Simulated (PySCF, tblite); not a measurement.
# hydrogen bromide (HBr): isotopologues and vibrational averages

How do isotopes change the rotational constants and shieldings of hydrogen bromide (HBr) (`Br`)?

Programs: PySCF 2.14.0 with density-fitted response routines of our own, and tblite 0.8.0. All values are computed, except where a source is named. Atoms count from 0 throughout.

**What is known from experiment.**

Compiled equilibrium bond lengths of gaseous HBr are 0.1414 nm from spectroscopy [12] and 1.4145 Å from microwave spectroscopy [14]; a bond length of 1.41 Å is also tabulated [13]. Rotational constants were obtained from infrared line positions of the gas in an absorption cell, with a grating spectrometer that fully separated the lines of the two bromine isotopes [8]. For H⁷⁹Br, B₀ is 8.3516 ± 0.0001 cm⁻¹ and B₁ is 8.1190 ± 0.0001 cm⁻¹; for H⁸¹Br they are 8.3490 ± 0.0002 and 8.1165 ± 0.0002 cm⁻¹ [8]. The derived equilibrium constant of H⁷⁹Br, Bₑ = 8.4678 ± 0.0001 cm⁻¹ [8], is the one that corresponds to a calculated minimum-energy geometry. A compiled B of 8.46 cm⁻¹ [7] lies close to this equilibrium constant and well above B₀. The same infrared study places the fundamental of H⁷⁹Br at 2558.939 ± 0.001 cm⁻¹, and the first overtone at 5027.378 cm⁻¹ for H⁷⁹Br and 5026.636 cm⁻¹ for H⁸¹Br [8]. It also quotes a third overtone of H⁷⁹Br at 9694.495 cm⁻¹ from earlier photographic work [8]. Anharmonic analysis of the band centres gives a harmonic frequency ωₑ of 2649.855 cm⁻¹ for H⁷⁹Br [8]. Anharmonicity thus lowers the fundamental by about 91 cm⁻¹, and a harmonic calculation belongs beside ωₑ. Of the compiled stretching frequencies, 2558 cm⁻¹ for the vapour [18] matches the fundamental and 2650 cm⁻¹ [12] the harmonic value.

The compiled dissociation energies are 87.5 kcal/mol at 298 K [1], 87 kcal/mol [3] and 362 kJ/mol [2], which agree to within about 4 kJ/mol. A static well depth computed without spin-orbit coupling lies higher than the dissociation energy at absolute zero for two reasons: the zero-point energy of the molecule takes away about 16 kJ/mol, and the spin-orbit stabilisation of the free bromine atom about 15 kJ/mol more. At 298 K, thermal enthalpy restores about 4 kJ/mol. The enthalpy of formation of the gas from the elements is compiled as −36.2 kJ/mol [4, 5] and as −8.66 kcal/mol [6], the same value in different units; at 298 K the reference state of bromine is the liquid, so a calculation that starts from gaseous Br₂ must also include its vaporisation. The permanent dipole moment is compiled as 2.74 × 10⁻³⁰ C m [9], 0.82 D [10] and 0.827 D [11], which agree to about one per cent. Mean polarisability volumes are 3.49 Å³ from molar refraction [16], 3.58 × 10⁻²⁴ cm³ in an older compilation [15] and 3.61 × 10⁻²⁴ cm³ [17]; 1 Å³ equals 10⁻²⁴ cm³, so these values span 0.12 Å³. For the deuterated molecule DBr, the magnitude of the ⁷⁹Br nuclear quadrupole coupling is compiled as 533 MHz [19]. Comparison with a computed electric field gradient also requires the quadrupole moment of the ⁷⁹Br nucleus.

Sources

[1] a printed reference work, on bond dissociation energies of gaseous molecules
[2] a printed reference work, on chemical bonds, bond energies and intermolecular forces
[3] a printed reference work, on electronegativity, bond polarity and oxidation numbers
[4] a printed reference work, on thermochemical and physical properties of inorganic compounds
[5] a printed reference work, on standard thermodynamic data of elements and compounds
[6] a printed reference work, on heats and free energies of formation of compounds
[7] a printed reference work, on rotational energy levels and spectroscopy of linear molecules
[8] "Infrared Spectrum of Hydrobromic Aid" (1960, doi:10.6028/jres.064A.039)
[9] a printed reference work, on preparation and properties of halogens and hydrogen halides
[10] a printed reference work, on bond lengths and dipole moments of small molecules
[11] a printed reference work, on permittivity and dipole moments of gases
[12] a printed reference work, on molecular spectroscopy data for small molecules
[13] a printed reference work, on bond energies and bond lengths of simple molecules
[14] a printed reference work, on bond lengths and angles of gas-phase inorganic molecules
[15] a printed reference work, on heats of formation and intermolecular forces of molecules
[16] a printed reference work, on dipole moments and polarizabilities of small molecules
[17] a printed reference work, on molecular dipole moments, polarizabilities and electron affinities
[18] a printed reference work, on XH stretching frequencies of simple hydrides
[19] a printed reference work, on nuclear quadrupole coupling in diatomic halides

The runs below aren't set against these values.

### Step 1. The molecule as given

2 atoms, charge 0, multiplicity 1; geometry from: force field or distance geometry start.

Bonds of the start (Å): Br0–H1 1.57.

### Step 2. GFN2-xTB relaxation, lowest of a short conformer search

Job settings and geometry (Å):

```
{"job": {"xc": "GFN2-xTB", "basis": "xTB", "kind": "relax"}, "charge": 0, "multiplicity": 1}
Br     0.792000    -0.012200    -0.010600
H     -0.781000     0.017300    -0.046000
```

Started as:

```
$ OMP_NUM_THREADS=1 python ens_run.py task.json out
```

One launch serves the whole session.

The log of the run:

```text
step      E/eV     max force
  0    -124.65856    2.011
  1    -124.76259    1.582
  2    -124.74350    2.840
  3    -124.85144    0.684
  4    -124.86384    0.241
  5    -124.86533    0.037
  6    -124.86537    0.002
```

The energy fell by 0.207 eV, and the atoms moved 0.09 Å (root mean square).

### Step 3. Tight optimisation and Hessian

Job settings and geometry (Å):

```
{"job": {"xc": "PBE0", "basis": "pcSseg-2", "grid": 2, "temperatures": [100, 400], "kind": "geom"}, "charge": 0, "multiplicity": 1}
Br     0.706051    -0.010620    -0.012502
H     -0.695023     0.015693    -0.044092
```

The log of the run:

```text
step   0  E = -70055.8205582 eV  max force = 0.51638
step   1  E = -70055.8248033 eV  max force = 0.17078
step   2  E = -70055.8253766 eV  max force = 0.00815
step   3  E = -70055.8253778 eV  max force = 0.00014
step   4  E = -70055.8253778 eV  max force = 0.00014
harmonic wavenumbers (cm-1): 2664.6
```

Wall time 14 s (1 thread of Arm Neoverse V2, shared host); peak memory 0.34 GiB.

### Step 4. Displacements along the modes, parent

Job settings and geometry (Å):

```
{"job": {"xc": "PBE0", "basis": "pcSseg-2", "grid": 2, "temperatures": [100, 400], "kind": "vib", "mass_numbers": [79, 1]}, "charge": 0, "multiplicity": 1}
Br     0.715523    -0.010798    -0.012289
H     -0.704495     0.015871    -0.044305
```

The log of the run:

```text
mode    cm-1    km/mol   phi_rrr   E(+)/cm-1  E(-)/cm-1
  1   2664.61    12.29    1520.9     538.35     429.06
```

It took 2.5 s on 1 thread of Arm Neoverse V2, shared host; peak memory 0.34 GiB.

### Step 5. Displacements along the modes, 2H at atom 1

Job settings and geometry (Å):

```
{"job": {"xc": "PBE0", "basis": "pcSseg-2", "grid": 2, "temperatures": [100, 400], "kind": "vib", "mass_numbers": [79, 2]}, "charge": 0, "multiplicity": 1}
Br     0.715523    -0.010798    -0.012289
H     -0.704495     0.015871    -0.044305
```

The log of the run:

```text
mode    cm-1    km/mol   phi_rrr   E(+)/cm-1  E(-)/cm-1
  1   1896.72     6.23     911.2     376.25     310.68
```

Wall time 2.5 s (1 thread of Arm Neoverse V2, shared host); peak memory 0.34 GiB.

### Step 6. Displacements along the modes, 81Br at atom 0

Job settings and geometry (Å):

```
{"job": {"xc": "PBE0", "basis": "pcSseg-2", "grid": 2, "temperatures": [100, 400], "kind": "vib", "mass_numbers": [81, 1]}, "charge": 0, "multiplicity": 1}
Br     0.715523    -0.010798    -0.012289
H     -0.704495     0.015871    -0.044305
```

The log of the run:

```text
mode    cm-1    km/mol   phi_rrr   E(+)/cm-1  E(-)/cm-1
  1   2664.20    12.29   -1520.5     429.00     538.26
```

Run time: 2.5 s. Hardware: 1 thread of Arm Neoverse V2, shared host; peak memory 0.34 GiB.

### Step 7. Displacements along the modes, 81Br at atom 0, 2H at atom 1

Job settings and geometry (Å):

```
{"job": {"xc": "PBE0", "basis": "pcSseg-2", "grid": 2, "temperatures": [100, 400], "kind": "vib", "mass_numbers": [81, 2]}, "charge": 0, "multiplicity": 1}
Br     0.715523    -0.010798    -0.012289
H     -0.704495     0.015871    -0.044305
```

The log of the run:

```text
mode    cm-1    km/mol   phi_rrr   E(+)/cm-1  E(-)/cm-1
  1   1896.14     6.23    -910.8     310.58     376.13
```

It took 2.6 s on 1 thread of Arm Neoverse V2, shared host; peak memory 0.34 GiB.

### Step 8. Vibrational averages by isotopologue

Job settings and geometry (Å):

```
{"job": {"xc": "PBE0", "basis": "pcSseg-2", "grid": 2, "temperatures": [100, 400], "kind": "iso"}, "charge": 0, "multiplicity": 1}
Br     0.715523    -0.010798    -0.012289
H     -0.704495     0.015871    -0.044305
```

The log of the run:

```text
parent
  Be/MHz None 251641.141 251641.141
  B0/MHz None 248319.106 248319.106
  ZPE/cm-1 1332.3
  <sigma>(0 K)/ppm 2551.900 30.671
2H at atom 1
  Be/MHz None 127502.6 127502.6
  B0/MHz None 126309.366 126309.366
  ZPE/cm-1 948.4
  <sigma>(0 K)/ppm 2564.327 30.738
81Br at atom 0
  Be/MHz None 251562.793 251562.793
  B0/MHz None 248242.316 248242.316
  ZPE/cm-1 1332.1
  <sigma>(0 K)/ppm 2551.907 30.671
81Br at atom 0, 2H at atom 1
  Be/MHz None 127424.253 127424.253
  B0/MHz None 126232.122 126232.122
  ZPE/cm-1 948.1
  <sigma>(0 K)/ppm 2564.336 30.738
```

Rotational constants (MHz) at equilibrium and in the ground state:

| isotopologue | Be | B0 | zero-point change (cm⁻¹) |
| --- | --- | --- | --- |
| parent | 251641.1 | 248319.1 | 0.0 |
| 2H at atom 1 | 127502.6 | 126309.4 | -383.9 |
| 81Br at atom 0 | 251562.8 | 248242.3 | -0.2 |
| 81Br at atom 0, 2H at atom 1 | 127424.3 | 126232.1 | -384.2 |

Shieldings of the first species (ppm): at equilibrium, the vibrational parts at 0 K, and the averages:

| atom | equilibrium | anharmonic | harmonic | 0 K | 100 K | 400 K |
| --- | --- | --- | --- | --- | --- | --- |
| Br0 | 2594.79 | -28.51 | -14.38 | 2551.90 | 2551.07 | 2548.59 |
| H1 | 30.90 | -0.42 | 0.19 | 30.67 | 30.66 | 30.62 |

Isotope effects on the shieldings at 0 K (ppb; positive means more shielded):

| atom | 2H at atom 1 | 81Br at atom 0 | 81Br at atom 0, 2H at atom 1 |
| --- | --- | --- | --- |
| Br0 | 12427 | 7 | 12436 |
| H1 | 67 | 0 | 67 |

### Step 9. Tight optimisation and Hessian, xc CAM-B3LYP; basis def2-TZVP

Job settings and geometry (Å):

```
{"job": {"xc": "CAM-B3LYP", "basis": "def2-TZVP", "grid": 2, "temperatures": [100, 400], "j": false, "kind": "geom"}, "charge": 0, "multiplicity": 1}
Br     0.706051    -0.010620    -0.012502
H     -0.695023     0.015693    -0.044092
```

The log of the run:

```text
step   0  E = -70066.1371290 eV  max force = 0.47948
step   1  E = -70066.1407937 eV  max force = 0.15911
step   2  E = -70066.1412891 eV  max force = 0.00707
step   3  E = -70066.1412900 eV  max force = 0.00011
step   4  E = -70066.1412900 eV  max force = 0.00011
harmonic wavenumbers (cm-1): 2668.6
```

It took 14 s on 1 thread of Arm Neoverse V2, shared host; peak memory 0.34 GiB.

### Step 10. Displacements along the modes, xc CAM-B3LYP; basis def2-TZVP; parent

Job settings and geometry (Å):

```
{"job": {"xc": "CAM-B3LYP", "basis": "def2-TZVP", "grid": 2, "temperatures": [100, 400], "j": false, "kind": "vib", "mass_numbers": [79, 1]}, "charge": 0, "multiplicity": 1}
Br     0.714849    -0.010785    -0.012304
H     -0.703821     0.015858    -0.044290
```

The log of the run:

```text
mode    cm-1    km/mol   phi_rrr   E(+)/cm-1  E(-)/cm-1
  1   2668.62    11.82   -1523.9     429.78     539.26
```

Run time: 2.5 s. Hardware: 1 thread of Arm Neoverse V2, shared host; peak memory 0.34 GiB.

### Step 11. Displacements along the modes, xc CAM-B3LYP; basis def2-TZVP; 2H at atom 1

Job settings and geometry (Å):

```
{"job": {"xc": "CAM-B3LYP", "basis": "def2-TZVP", "grid": 2, "temperatures": [100, 400], "j": false, "kind": "vib", "mass_numbers": [79, 2]}, "charge": 0, "multiplicity": 1}
Br     0.714849    -0.010785    -0.012304
H     -0.703821     0.015858    -0.044290
```

The log of the run:

```text
mode    cm-1    km/mol   phi_rrr   E(+)/cm-1  E(-)/cm-1
  1   1899.57     6.00    -913.0     311.18     376.87
```

Run time: 2.5 s. Hardware: 1 thread of Arm Neoverse V2, shared host; peak memory 0.34 GiB.

### Step 12. Vibrational averages by isotopologue, second settings

Job settings and geometry (Å):

```
{"job": {"xc": "CAM-B3LYP", "basis": "def2-TZVP", "grid": 2, "temperatures": [100, 400], "j": false, "kind": "iso"}, "charge": 0, "multiplicity": 1}
Br     0.714849    -0.010785    -0.012304
H     -0.703821     0.015858    -0.044290
```

The log of the run:

```text
parent
  Be/MHz None 252119.591 252119.591
  B0/MHz None 248788.154 248788.154
  ZPE/cm-1 1334.3
  <sigma>(0 K)/ppm 2545.263 31.173
2H at atom 1
  Be/MHz None 127745.024 127745.024
  B0/MHz None 126548.405 126548.405
  ZPE/cm-1 949.8
  <sigma>(0 K)/ppm 2557.861 31.244
```

It took 21 s on 1 thread of Arm Neoverse V2, shared host; peak memory 0.34 GiB. This counts the runs that the step sums up.

Rotational constants (MHz) at equilibrium and in the ground state:

| isotopologue | Be | B0 | zero-point change (cm⁻¹) |
| --- | --- | --- | --- |
| parent | 252119.6 | 248788.2 | 0.0 |
| 2H at atom 1 | 127745.0 | 126548.4 | -384.5 |

Shieldings of the first species (ppm): at equilibrium, the vibrational parts at 0 K, and the averages:

| atom | equilibrium | anharmonic | harmonic | 0 K | 100 K | 400 K |
| --- | --- | --- | --- | --- | --- | --- |
| Br0 | 2588.74 | -29.10 | -14.37 | 2545.26 | 2544.42 | 2541.89 |
| H1 | 31.42 | -0.43 | 0.19 | 31.17 | 31.16 | 31.12 |

Isotope effects on the shieldings at 0 K (ppb; positive means more shielded):

| atom | 2H at atom 1 |
| --- | --- |
| Br0 | 12598 |
| H1 | 71 |

### Step 13. Results

| quantity | value |
| --- | --- |
| point group | C∞v |
| B0 of the first species | 248319.1 MHz |
| zero-point energy | 1332 cm⁻¹ |
| zero-point change of σ(Br0) | -42.89 ppm |

In words: Zero-point motion changes the shielding of Br0 most, by -42.89 ppm. The largest secondary isotope effect is 12427 ppb on Br0, 1 bond from the change (2H at atom 1). Spin-orbit coupling is left out, which matters at and beside the heavy atoms.
